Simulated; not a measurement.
**SnSe2: scans of the energy surface**

This session takes SnSe2 and sets out to relax the cell and break the symmetry and see whether a relaxation comes back.

The COD entry's cell or inner coordinates are ideal or old and differ from later refinements, so a difference from it is no clean test against experiment.

Program: an electronic-structure code. Level of theory: DFT PBE+D3(BJ), scalar-relativistic, plane waves, PAW. These are calculated values, not measurements.

**The experiment to reproduce.**

A printed reference work, data compilation reports, for a bulk crystal of SnSe2: lattice constant a 3.811 Å.

“Spacing Dependent and Doping Independent Superconductivity in Intercalated 1T Two Dimensional SnSe2”, 2019, arxiv:1903.08036 reports, for a powder of SnSe2: lattice constant c 6.137 Å.

The runs below are set against these values where they give the same quantity.

## 1. The system as given

It takes space group P-3m1 (No. 164, trigonal). The conventional cell has a = 3.811 Å, b = 3.811 Å, c = 6.137 Å, α = 90.00°, β = 90.00°, γ = 120.00°. Sn (site symmetry -3m) has 6 Se at 2.68 Å as nearest neighbours. Around Se (site symmetry 3m) lie 3 Sn at 2.68 Å.

Structure file:

```xyz
3
Lattice="3.8110 0.0000 0.0000 -1.9055 3.3004 0.0000 0.0000 0.0000 6.1370" Properties=species:S:1:pos:R:3 pbc="T T T"
Sn    0.0000    0.0000    0.0000
Se    0.0000    2.2003    1.5342
Se    1.9055    1.1001    4.6027
```

The structure comes from the Crystallography Open Database.

## 2. Probe: one point at the start

The input, input.yaml:

```yaml
crystal:
  lattice:
    - [3.8109987816, 0.0, 0.0]
    - [-1.9054993908, 3.3004217586, 0.0]
    - [0.0, 0.0, 6.137]
  atoms:
    - { symbol: Sn, position: [0.0, 0.0, 0.0] }
    - { symbol: Se, position: [0.3333333333, 0.6666666667, 0.25] }
    - { symbol: Se, position: [0.6666666667, 0.3333333333, 0.75] }
basis:
  ecutwfc: 420
kpoints:
  mp_grid: { grid: [6, 6, 4] }
hamiltonian:
  xc: pbe
  dispersion: d3bj
scf:
  occupations: { method: gaussian, width: 0.1 }
output:
  forces: true
  stress: true
  eigenvalues: true
```

Started as:

```
$ dft run input.yaml --threads 1 --pin off --max-ram 2560MiB --backend cpu --events-out ev --progress --plain --runs-dir out
```

Output, shortened:

```text
Warning: RAYON_NUM_THREADS=1 ignored (pool sized by the plan → 1); use --threads N
[...]
Pseudopotentials: kind: paw
Pseudopotential: Sn, paw, valence charge 14, recommended cutoff 420 eV (normal), Sn.paw
Pseudopotential: Se, paw, valence charge 16, recommended cutoff 420 eV (normal), Se.paw
Functional definition: PBE
[...]
Crystal: 3 atoms, lattice volume = 77.191 Å³
Basis set: ecut = 420 eV, 1485 PW (Γ), exchange–correlation on 54×54×90 points (8 copies of the dense FFT grid, shifted against one another)
Bands: 28, of which v1, the nominal top of the filled ones, is band 23 counted from 1 (22 counted from 0)
Symmetry: 12 space group operations
Space group: P-3m1 (ITA 164), of the structure as read, at distance tolerance 4.3e-5 Å
[...]
SCF iter   6: F=-16964.356580 eV  HF=-16964.356580 eV  |F-HF|=3.48e-8  |Δ(HF+E_count)|=   3.76e-7  Δρ=6.31e-6  dr2=3.93e-8  ethr=2.17e-10  ⟨swp⟩=8.3  Hψ=3199  notcnv=0
[...]
SCF converged after 6 iterations
Free energy (F): -16964.356580 eV
[...]
E sigma→0 (E₀):  -16964.356580 eV
Fermi energy:    8.502271 eV
[...]
--- Forces (eV/Å), atoms counted from 1 ---
  atom   1  Sn    -0.00000000     0.00000000     0.00000000
  atom   2  Se     0.00000000     0.00000000     0.72258288
  atom   3  Se     0.00000000    -0.00000000    -0.72258288
[...]
--- Stress (GPa, compression-positive) ---
        2.601869      -0.000000       0.000000
        0.000000       2.601869       0.000000
        0.000000       0.000000       3.772145
  P = ⅓ Tr σ = 2.9920 GPa (29.920 kbar)
--- Band table (eV; the first three rows and the last of 24) ---
[...]
```

Run time: 3.3 s. Hardware: 1 thread of Intel Xeon Platinum 8259CL at 2.50GHz (Skylake/Cascade Lake), shared host; peak memory 0.41 GiB.

Read-out: pressure 3.0 GPa, largest force 0.72 eV/Å, gap on this mesh 0.83 eV. Stress or forces are large, so a loose relaxation on a coarse mesh comes first.

## 3. A loose first relaxation

Changes to input.yaml since step 2:

```diff
@@ -22 +22,6 @@
   eigenvalues: true
+relax:
+  adjacent_minimum: "off"
+  f_tol: 0.05
+  max_steps: 80
+  cell: { stress_tol: 0.5 }
```

Started as:

```
$ dft run input.yaml --threads 1 --pin off --max-ram 2560MiB --backend cpu --events-out ev --progress --plain --runs-dir out
```

Output:

```text
Warning: RAYON_NUM_THREADS=1 ignored (pool sized by the plan → 1); use --threads N
Engine: dft, x86_64-unknown-linux-gnu
[... 4 set-up lines as earlier in the session ...]
  parameter kappa = 0.804
  parameter beta = 0.06672455060314922
  exchange = pbe_x(kappa = kappa, mu = beta*pi^2/3)
  correlation = pbe_c(beta = beta)
Crystal: 3 atoms, lattice volume = 77.191 Å³
Basis set: ecut = 420 eV, 1485 PW (Γ), exchange–correlation on 54×54×90 points (8 copies of the dense FFT grid, shifted against one another)
Bands: 28, of which v1, the nominal top of the filled ones, is band 23 counted from 1 (22 counted from 0)
[... 2 set-up lines as earlier in the session ...]
k-points: 24 of 144
Non-local potential: Sn, projectors of the file, l = 0: 2, l = 1: 2, l = 2: 2, l = 3: 2
Non-local potential: Se, projectors of the file, l = 0: 2, l = 1: 2, l = 2: 3, l = 3: 1
PAW form: soft (Blöchl's): semilocal exchange-correlation on the pseudo side does not see the compensation charge
PAW one-centre angular grid: Sn, 590 points (default); XC on 64 Gauss nodes
PAW one-centre angular grid: Se, 590 points (default); XC on 64 Gauss nodes
Initial density: superposition of atomic densities (neutral atoms: chi_scale 0, normalization atom), corrected by the library's trained network
Initial wavefunctions: pseudopotential atomic-orbital guess
Functional: x = pbe(κ = 0.804, μ = 0.2195149727645171), c = pbe(β = 0.06672455060314922)
SCF iter   1: F=—  HF=-16964.357739 eV  |F-HF|=—  |Δ(HF+E_count)|=         —  Δρ=1.59e-3  dr2=2.91e-3  ethr=1.77e-3  ⟨swp⟩=6.0  Hψ=2896  notcnv=0
preconditioner: auto → Resta (q_TF=auto, 2.503 Å⁻¹)  ε∞=2.8  [insulator: Δε(μ)=0.844 eV  Ē_g=16.221 eV  σ=0.100 eV  W_gap=1.00  n_scr=22 (ndim 8)  ℏωp=21.6 eV  f_vac=0.079  D(μ)=0.00/eV (n_scr^D=0)  ε∞_Penn≈2.8]
SCF iter   2: F=—  HF=-16964.356446 eV  |F-HF|=—  |Δ(HF+E_count)|=   1.29e-3  Δρ=7.12e-4  dr2=2.46e-4  ethr=6.33e-6  ⟨swp⟩=2.7  Hψ=1375  notcnv=0
SCF iter   3: F=—  HF=-16964.356541 eV  |F-HF|=—  |Δ(HF+E_count)|=   9.50e-5  Δρ=3.36e-4  dr2=4.71e-5  ethr=5.35e-7  ⟨swp⟩=2.0  Hψ=1202  notcnv=0
SCF iter   4: F=—  HF=-16964.356574 eV  |F-HF|=—  |Δ(HF+E_count)|=   3.25e-5  Δρ=1.04e-4  dr2=5.21e-6  ethr=1.02e-7  ⟨swp⟩=2.0  Hψ=840  notcnv=0
SCF iter   5: F=—  HF=-16964.356580 eV  |F-HF|=—  |Δ(HF+E_count)|=   5.71e-6  Δρ=1.89e-5  dr2=3.02e-7  ethr=1.13e-8  ⟨swp⟩=2.0  Hψ=842  notcnv=0
SCF iter   6: F=-16964.356580 eV  HF=-16964.356580 eV  |F-HF|=3.49e-8  |Δ(HF+E_count)|=   3.76e-7  Δρ=6.31e-6  dr2=3.93e-8  ethr=2.17e-10  ⟨swp⟩=8.3  Hψ=3197  notcnv=0
SCF 1 converged in 6 iterations: F = -16964.356580 eV  dr2 = 3.93e-8
relax step   1: F+E_penalty+E_count = -16964.35657994 eV  Δ(F+E_penalty+E_count) = +0.000e0 eV  max|allowed force component| = 7.226e-1 eV/Å  Δτ_max = 0.0000 Å  P = +2.992 GPa  Ω = 77.191 Å³  (6 SCF iters, dr2 threshold 1.00e-7 eV, accepted)
Crystal: 3 atoms, lattice volume = 77.193 Å³
Basis set: ecut = 420 eV, 1509 PW (Γ), exchange–correlation on 54×54×90 points (8 copies of the dense FFT grid, shifted against one another)
Initial density: handed on by an earlier stage of this run
Initial wavefunctions: those handed on with the density
iter 1 solved again at ethr=2.71e-4 eV; its pass at ethr=3.10e-3 eV (dr2=1.25e-1 eV) is discarded
SCF iter   1: F=—  HF=-16964.295295 eV  |F-HF|=—  |Δ(HF+E_count)|=         —  Δρ=1.18e-2  dr2=1.26e-1  ethr=2.71e-4  ⟨swp⟩=1.0  Hψ=3133  notcnv=0
preconditioner: auto → LDOS  [insulator: Δε(μ)=0.154 eV  Ē_g=15.761 eV  σ=0.100 eV  W_gap=0.68  n_scr=22 (ndim 8)  ℏωp=21.6 eV  f_vac=0.033  D(μ)=0.48/eV (n_scr^D=2)  ε∞_Penn≈2.9  β→1.0]
SCF iter   2: F=—  HF=-16964.318872 eV  |F-HF|=—  |Δ(HF+E_count)|=   2.36e-2  Δρ=9.44e-3  dr2=2.46e-1  ethr=2.71e-4  ⟨swp⟩=3.0  Hψ=1435  notcnv=0
SCF iter   3: F=—  HF=-16964.258994 eV  |F-HF|=—  |Δ(HF+E_count)|=   5.99e-2  Δρ=1.25e-3  dr2=4.33e-3  ethr=2.71e-4  ⟨swp⟩=2.8  Hψ=1231  notcnv=0  defer=14
SCF iter   4: F=—  HF=-16964.258401 eV  |F-HF|=—  |Δ(HF+E_count)|=   5.93e-4  Δρ=3.33e-4  dr2=4.58e-5  ethr=9.41e-6  ⟨swp⟩=2.0  Hψ=799  notcnv=0  defer=14
SCF iter   5: F=—  HF=-16964.258446 eV  |F-HF|=—  |Δ(HF+E_count)|=   4.59e-5  Δρ=3.80e-5  dr2=8.08e-7  ethr=9.96e-8  ⟨swp⟩=2.0  Hψ=849  notcnv=0  defer=14
SCF iter   6: F=-16964.258446 eV  HF=-16964.258447 eV  |F-HF|=1.96e-7  |Δ(HF+E_count)|=   6.93e-8  Δρ=1.10e-5  dr2=1.14e-7  ethr=6.52e-10  ⟨swp⟩=8.9  Hψ=3404  notcnv=0
SCF 2 converged in 6 iterations: F = -16964.258446 eV  dr2 = 1.14e-7
relax step   2: F+E_penalty+E_count = -16964.25844633 eV  Δ(F+E_penalty+E_count) = +9.813e-2 eV  max|allowed force component| = 1.046e0 eV/Å  Δτ_max = 0.1941 Å  P = -3.110 GPa  Ω = 77.193 Å³  energy of the carried Pulay correction = -6.773e-7 eV  (6 SCF iters, dr2 threshold 3.00e-7 eV, rejected (line search))
Crystal: 3 atoms, lattice volume = 77.178 Å³
Basis set: ecut = 420 eV, 1497 PW (Γ), exchange–correlation on 54×54×90 points (8 copies of the dense FFT grid, shifted against one another)
iter 1 solved again at ethr=7.91e-5 eV; its pass at ethr=3.10e-3 eV (dr2=3.64e-2 eV) is discarded
SCF iter   1: F=—  HF=-16964.420844 eV  |F-HF|=—  |Δ(HF+E_count)|=         —  Δρ=6.31e-3  dr2=3.64e-2  ethr=7.91e-5  ⟨swp⟩=1.0  Hψ=3811  notcnv=0
preconditioner: auto → Resta (q_TF=auto, 2.503 Å⁻¹)  ε∞=2.8  [insulator: Δε(μ)=0.720 eV  Ē_g=15.985 eV  σ=0.100 eV  W_gap=1.00  n_scr=22 (ndim 8)  ℏωp=21.6 eV  f_vac=0.046  D(μ)=0.00/eV (n_scr^D=0)  ε∞_Penn≈2.8]
SCF iter   2: F=—  HF=-16964.411487 eV  |F-HF|=—  |Δ(HF+E_count)|=   9.36e-3  Δρ=2.99e-3  dr2=6.83e-3  ethr=7.91e-5  ⟨swp⟩=2.0  Hψ=885  notcnv=0
SCF iter   3: F=—  HF=-16964.409899 eV  |F-HF|=—  |Δ(HF+E_count)|=   1.59e-3  Δρ=7.81e-4  dr2=6.59e-4  ethr=1.48e-5  ⟨swp⟩=2.0  Hψ=876  notcnv=0
SCF iter   4: F=—  HF=-16964.409856 eV  |F-HF|=—  |Δ(HF+E_count)|=   4.36e-5  Δρ=2.66e-4  dr2=5.27e-5  ethr=1.43e-6  ⟨swp⟩=2.0  Hψ=1224  notcnv=0
SCF iter   5: F=—  HF=-16964.409860 eV  |F-HF|=—  |Δ(HF+E_count)|=   3.93e-6  Δρ=1.16e-4  dr2=9.71e-6  ethr=1.15e-7  ⟨swp⟩=2.0  Hψ=1224  notcnv=0
SCF iter   6: F=—  HF=-16964.409867 eV  |F-HF|=—  |Δ(HF+E_count)|=   7.03e-6  Δρ=2.27e-5  dr2=4.01e-7  ethr=2.11e-8  ⟨swp⟩=2.0  Hψ=842  notcnv=0
SCF iter   7: F=—  HF=-16964.409863 eV  |F-HF|=—  |Δ(HF+E_count)|=   3.67e-6  Δρ=6.36e-6  dr2=2.47e-8  ethr=8.72e-10  ⟨swp⟩=2.0  Hψ=984  notcnv=0
SCF iter   8: F=-16964.409863 eV  HF=-16964.409863 eV  |F-HF|=8.95e-10  |Δ(HF+E_count)|=   3.53e-8  Δρ=1.05e-6  dr2=9.35e-10  ethr=6.52e-12  ⟨swp⟩=5.0  Hψ=2615  notcnv=0
SCF 3 converged in 8 iterations: F = -16964.409863 eV  dr2 = 9.35e-10
relax step   3: F+E_penalty+E_count = -16964.40986292 eV  Δ(F+E_penalty+E_count) = -5.328e-2 eV  max|allowed force component| = 1.063e-1 eV/Å  Δτ_max = 0.0949 Å  P = -0.407 GPa  Ω = 77.178 Å³  energy of the carried Pulay correction = +3.062e-6 eV  (8 SCF iters, accepted)
Crystal: 3 atoms, lattice volume = 76.923 Å³
iter 1 solved again at ethr=3.23e-7 eV; its pass at ethr=3.10e-3 eV (dr2=1.49e-4 eV) is discarded
SCF iter   1: F=—  HF=-16964.411354 eV  |F-HF|=—  |Δ(HF+E_count)|=         —  Δρ=4.12e-4  dr2=1.44e-4  ethr=3.23e-7  ⟨swp⟩=2.5  Hψ=3360  notcnv=0
preconditioner: auto → Resta (q_TF=auto, 2.504 Å⁻¹)  ε∞=2.8  [insulator: Δε(μ)=0.651 eV  Ē_g=16.031 eV  σ=0.100 eV  W_gap=1.00  n_scr=22 (ndim 8)  ℏωp=21.6 eV  f_vac=0.047  D(μ)=0.00/eV (n_scr^D=0)  ε∞_Penn≈2.8]
SCF iter   2: F=—  HF=-16964.411324 eV  |F-HF|=—  |Δ(HF+E_count)|=   3.02e-5  Δρ=2.11e-4  dr2=3.94e-5  ethr=3.13e-7  ⟨swp⟩=2.0  Hψ=744  notcnv=0
SCF iter   3: F=—  HF=-16964.411316 eV  |F-HF|=—  |Δ(HF+E_count)|=   7.49e-6  Δρ=4.43e-5  dr2=2.69e-6  ethr=8.56e-8  ⟨swp⟩=3.0  Hψ=1224  notcnv=0
SCF iter   4: F=-16964.411316 eV  HF=-16964.411316 eV  |F-HF|=1.26e-7  |Δ(HF+E_count)|=   4.21e-7  Δρ=2.07e-5  dr2=2.82e-7  ethr=6.52e-10  ⟨swp⟩=3.1  Hψ=3057  notcnv=0
SCF 4 converged in 4 iterations: F = -16964.411316 eV  dr2 = 2.82e-7
relax step   4: F+E_penalty+E_count = -16964.41131616 eV  Δ(F+E_penalty+E_count) = -1.453e-3 eV  max|allowed force component| = 1.400e-2 eV/Å  Δτ_max = 0.0049 Å  P = -0.035 GPa  Ω = 76.923 Å³  energy of the carried Pulay correction = +6.387e-5 eV  (4 SCF iters, dr2 threshold 3.00e-7 eV, accepted)
Initial wavefunctions: pseudopotential atomic-orbital guess (no wavefunctions were taken with the density)
iter 1 solved again at ethr=1.27e-7 eV; its pass at ethr=3.10e-3 eV (dr2=5.84e-5 eV) is discarded
SCF iter   1: F=—  HF=-16964.410598 eV  |F-HF|=—  |Δ(HF+E_count)|=         —  Δρ=2.09e-4  dr2=1.04e-6  ethr=1.27e-7  ⟨swp⟩=3.0  Hψ=4669  notcnv=0
preconditioner: auto → Resta (q_TF=auto, 2.504 Å⁻¹)  ε∞=2.8  [insulator: Δε(μ)=0.647 eV  Ē_g=16.030 eV  σ=0.100 eV  W_gap=1.00  n_scr=22 (ndim 8)  ℏωp=21.6 eV  f_vac=0.049  D(μ)=0.00/eV (n_scr^D=0)  ε∞_Penn≈2.8]
SCF iter   2: F=—  HF=-16964.411109 eV  |F-HF|=—  |Δ(HF+E_count)|=   5.11e-4  Δρ=1.06e-4  dr2=2.99e-7  ethr=2.27e-9  ⟨swp⟩=2.0  Hψ=782  notcnv=0
SCF iter   3: F=—  HF=-16964.411282 eV  |F-HF|=—  |Δ(HF+E_count)|=   1.74e-4  Δρ=4.00e-6  dr2=1.83e-8  ethr=6.51e-10  ⟨swp⟩=2.0  Hψ=819  notcnv=0
SCF iter   4: F=-16964.411283 eV  HF=-16964.411282 eV  |F-HF|=9.99e-8  |Δ(HF+E_count)|=   2.43e-8  Δρ=2.86e-6  dr2=2.40e-9  ethr=6.52e-12  ⟨swp⟩=6.3  Hψ=2914  notcnv=0
SCF 5 converged in 4 iterations: F = -16964.411283 eV  dr2 = 2.40e-9
relax step   5: F+E_penalty+E_count = -16964.41128254 eV  Δ(F+E_penalty+E_count) = +3.362e-5 eV  max|allowed force component| = 1.416e-2 eV/Å  Δτ_max = 0.0000 Å  P = -0.040 GPa  Ω = 76.923 Å³  stress off target by 1.60e-1 GPa  SCF on the basis re-selected at this cell (its energy is not comparable with the rows above)  (4 SCF iters)
basis re-selected at this cell: Δ(F+E_penalty+E_count) = +3.362e-5 eV, ΔP = -0.005 GPa vs the last step (what re-selecting the basis moved, of the pressure what is left beyond the Pulay correction that the steps carried, after the strain that the cell walked since its last selection, with what the two solves' SCF thresholds leave and, on support functions, any second-order correction that the steps lacked; it is no measure of the basis error at this ecutwfc). This SCF's stress stands 1.60e-1 GPa from its target on what of the cell is left free (relax.cell.stress_tol is 5.00e-1 GPa) and its largest allowed force component is 1.42e-2 eV/Å (relax.f_tol is 5.00e-2 eV/Å): within both
SCF converged after 4 iterations
Free energy (F): -16964.411283 eV
Harris-Foulkes:  -16964.411282 eV  (|F-HF|=9.99e-8)
Internal energy: -16964.411282 eV  (E = F + TS)
E sigma→0 (E₀):  -16964.411282 eV
Entropy (-TS):   -0.000000 eV (-0.000 meV/atom)
Fermi energy:    8.587492 eV
--- Per-component energies (eV) ---
  E_band       = -853.346302
  E_kinetic    = 424.423562
  E_local      = -5874.188386  (includes V_loc(G=0)·N_el)
  E_nonlocal   = -1222.362313
  E_hartree    = 3017.335625
  E_xc         = -589.696244
  E_vxc        = -291.137947  (∫ρ·V_xc dr)
  E_paw        = -7963.624739  (= ΣΔE_a)
  E_vpaw       = 75.249786  (= ΣTr[D̂ρ^β])
  E_aug_tail   = -0.001210  (compensation charges beyond the density's cutoff)
  E_ewald      = -4755.208444
  E_disp       = -1.089133  (pairwise vdW)
  E_smearing   = -0.000000  (= −TS)
  E_closure    = 0.000000  (closes the sum)
  Σ components = -16964.411283   (vs F -16964.411283, Δ=0.00e0)
--- Forces (eV/Å), atoms counted from 1 ---
  atom   1  Sn     0.00000000     0.00000000     0.00000000
  atom   2  Se    -0.00000000     0.00000000    -0.01416033
  atom   3  Se    -0.00000000    -0.00000000     0.01416033
  max |Σ_I F_I| component: 9.25e-18 eV/Å
--- Stress (GPa, compression-positive) ---
        0.020930      -0.000000      -0.000000
        0.000000       0.020930       0.000000
       -0.000000       0.000000      -0.160371
  P = ⅓ Tr σ = -0.0395 GPa (-0.395 kbar)
--- Band table (eV; the first three rows and the last of 24) ---
  k-point 0: bands = ["-38.6285", "-38.6285", "-38.6284", "-38.6284", "-38.6097", "-38.6097", "-38.6089", "-38.6089", "-38.6019", "-38.6017", "-13.0417", "-13.0417", "-13.0096", "-12.9977", "-12.9977", "-5.5705", "-3.8807", "1.8759", "7.6397", "7.6397", "7.8102", "7.8102", "8.2250", "9.0622", "11.2790", "12.8402", "12.8402", "16.4282"]
  k-point 1: bands = ["-38.6284", "-38.6284", "-38.6284", "-38.6284", "-38.6096", "-38.6096", "-38.6090", "-38.6090", "-38.6019", "-38.6017", "-13.0417", "-13.0417", "-13.0095", "-12.9977", "-12.9977", "-5.4504", "-4.1188", "2.3535", "6.9014", "7.5336", "7.5336", "7.9617", "7.9617", "10.0921", "11.2605", "12.6451", "12.6451", "16.1881"]
  k-point 2: bands = ["-38.6284", "-38.6284", "-38.6284", "-38.6284", "-38.6094", "-38.6094", "-38.6092", "-38.6092", "-38.6018", "-38.6018", "-13.0417", "-13.0417", "-13.0094", "-12.9978", "-12.9978", "-5.2803", "-4.3972", "2.9707", "5.9216", "7.4768", "7.4768", "8.0660", "8.0660", "10.7406", "11.1335", "12.4635", "12.4635", "15.7413"]
  k-point 23: bands = ["-38.6282", "-38.6281", "-38.6281", "-38.6281", "-38.6096", "-38.6094", "-38.6094", "-38.6092", "-38.6015", "-38.6015", "-13.0556", "-13.0556", "-12.9977", "-12.9977", "-12.9806", "-3.5868", "-3.5868", "1.0490", "4.0484", "4.0484", "4.5151", "7.9369", "7.9369", "10.5462", "12.5442", "12.5442", "14.0265", "16.4864"]
--- Relaxed structure (4 steps of the walk, 3 accepted, 1 SCFs on fresh bases) ---
  F+E_penalty+E_count = -16964.41128254 eV   max|allowed force component| = 1.416e-2 eV/Å   (the final SCF, on the basis selected at the relaxed cell)
  cell:  # Å, volume = 76.9234 Å³
    - [3.840201881796431, 3.447634089524082e-34, -4.596845452698776e-34]
    - [-1.9201009408982155, 3.3257123852965154, 3.0793025669532784e-35]
    - [-1.110371932405052e-33, -9.25309943670877e-34, 6.023097190054352]
  atoms:
    - { symbol: Sn, position: [2.8592644755312258e-34, -7.294256936072298e-36, -1.4604428807582698e-18] }
    - { symbol: Se, position: [0.33333333333333337, 0.6666666666666667, 0.26466955359480165] }
    - { symbol: Se, position: [0.6666666666666667, 0.33333333333333337, 0.7353304464051982] }
```

Run time: 17 s. Hardware: 1 thread of Intel Xeon Platinum 8259CL at 2.50GHz (Skylake/Cascade Lake), shared host; peak memory 0.45 GiB.

Relaxation path:

| step | E - E(step 1) (eV/cell) | largest force component (eV/Å) | pressure (GPa) | volume (Å³) |
| --- | --- | --- | --- | --- |
| 1 | 0.0000 | 0.7226 | 2.99 | 77.19 |
| 2 | 0.0981 | 1.0462 | -3.11 | 77.19 |
| 3 | -0.0533 | 0.1063 | -0.41 | 77.18 |
| 4 | -0.0547 | 0.0140 | -0.03 | 76.92 |
| 5 | -0.0547 | 0.0142 | -0.04 | 76.92 |

Step 1 is the start. Step 5 repeats the geometry before it on a plane-wave basis chosen anew for that cell, so its energy need not be comparable with the rows above. Step 2 was tried and not accepted.

|  | before | after | change |
| --- | --- | --- | --- |
| a (Å) | 3.811 | 3.840 | +0.8 % |
| b (Å) | 3.811 | 3.840 | +0.8 % |
| c (Å) | 6.137 | 6.023 | -1.9 % |
| volume (Å³/atom) | 25.73 | 25.64 | -0.3 % |
| shortest distance (Å) | 2.682 | 2.731 | +1.8 % |
| space group (0.01 Å) | P-3m1 | P-3m1 | same |

Forces and stress were held to the start's 12 operations: a distortion of lower symmetry was not tested.

(Part 1 of 4 ends here.)
